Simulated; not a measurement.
# CaSe (Fm-3m): phonon calculation by linear response in Python

What are the phonon frequencies of CaSe (Fm-3m)? The task is a phonon calculation by linear response, for CaSe (Fm-3m).

The COD entry's cell or inner coordinates are ideal or old and differ from later refinements, so a difference from it is no clean test against experiment.

Program: an electronic-structure code, driven from Python. Level of theory: DFT PBEsol, plane waves, PAW. These are calculated values, not measurements.

**Experimental background.**

From a printed reference work, monograph, original work of 1988, for a bulk crystal of CaSe at 2 K: band gap 3.85 eV (indirect).

The runs below are set against these values where they give the same quantity.

### 1 The system

It takes space group Fm-3m (No. 225, cubic). Conventional cell: a = 5.912 Å, b = 5.912 Å, c = 5.912 Å, α = 90.00°, β = 90.00°, γ = 90.00°. Ca (site symmetry m-3m) has 6 Se at 2.96 Å as nearest neighbours. Se (site symmetry m-3m) has 6 Ca at 2.96 Å as nearest neighbours.

The script holds or builds the structure itself.

### 2 The script

Contents of case.py:

```python
from pathlib import Path
import logging
import sys
import warnings

import dft as az
from ase import Atoms
import numpy as np

logging.basicConfig(stream=sys.stdout, format='%(levelname)s:%(name)s:%(message)s')
logger = logging.getLogger('dft_job')
logger.setLevel(logging.INFO)

warnings.simplefilter('ignore', az.DeckWarning)

atoms = Atoms(
    ['Ca', 'Se'],
    scaled_positions=[
        (0.0, 0.0, 0.0),
        (0.5, 0.5, 0.5),
    ],
    cell=[
        (0.0, 2.956, 2.956),
        (2.956, 0.0, 2.956),
        (2.956, 2.956, 0.0),
    ],
    pbc=True,
)
structure = az.Crystal.from_ase(atoms)

job = (
    structure.calculation()
    .occupations(az.OccupationsMethod.FIXED)
    .functional('pbesol')
    .basis(510)
    .scf(tolerance=1e-07)
    .kpoints(6, 6, 6)
    .phonons('dfpt', points=[(0, 0, 0), (0.5, 0.5, 0)])
)
res = job.run(threads=1, pin='off', runs_dir='runs')
ph = res.phonons

for q in ph.qpoints:
    thz = np.asarray(q.omega_inv_cm) / 33.35641
    print('q = ({:.2f}, {:.2f}, {:.2f})'.format(*q.q_frac), np.round(thz, 2) + 0.0, 'THz')
```

### 3 The run

Run with:

```
> python case.py
```

What it wrote:

```text
q = (0.00, 0.00, 0.00) [0.   0.   0.   5.18 5.18 5.18] THz
q = (0.50, 0.50, 0.00) [2.44 2.44 3.62 5.33 5.33 5.63] THz
```

Wall time 28 s (1 thread of Arm Neoverse V2, shared host); peak memory 0.56 GiB.

Lines on the test bed's own set-up are left out of the output.

### 4 What the engine kept of the run

The report of the run holds:

| item | value |
| --- | --- |
| SCF cycles in all | 6 |
| k-points solved | 16 |
| plane waves | 1363 |
| bands | 17 |
| valence electrons | 26 |
| free energy (eV) | -7222.03547 |
| Fermi level (eV) | 6.989 |
| lowest empty less highest filled level on the mesh, by band count (eV) | 1.935 |

### 5 The modes

Frequencies in cm⁻¹ (negative: imaginary):

| q | frequencies |
| --- | --- |
| 0.000 0.000 0.000 | 0 0 0 173 173 173 |
| 0.500 0.500 0.000 | 81 81 121 178 178 188 |

### 6 Outcome

```
                       quantity                               value
                    free energy  -7222.0355 eV (-3611.0177 eV/atom)
                gap on the mesh                             1.93 eV
              highest frequency                            188 cm⁻¹
imaginary modes at these points                                none
```

**Reading.** All modes computed here are real. The highest lies at 188 cm⁻¹ (5.6 THz). On the mesh the gap is 1.93 eV; the true edges may lie between its points. Against the measured gap of CaSe, 3.85 eV (indirect; 2 K; a printed reference work, monograph, original work of 1988), the calculated 1.93 eV is off by -49.7 %. Semilocal functionals underestimate gaps, which is the main cause of such a shortfall; excitons and temperature, left out, lower measured gaps and so can't explain it. The cell isn't relaxed first, so the values belong to this volume. Of the deposited cell: the entry's cell lengths or inner coordinates differ somewhat from later room-temperature determinations. No non-analytic term is added, so at the zone centre the longitudinal optical modes of a polar crystal aren't split off. The structure is taken as given; imaginary modes can come from an unrelaxed or unstable start.
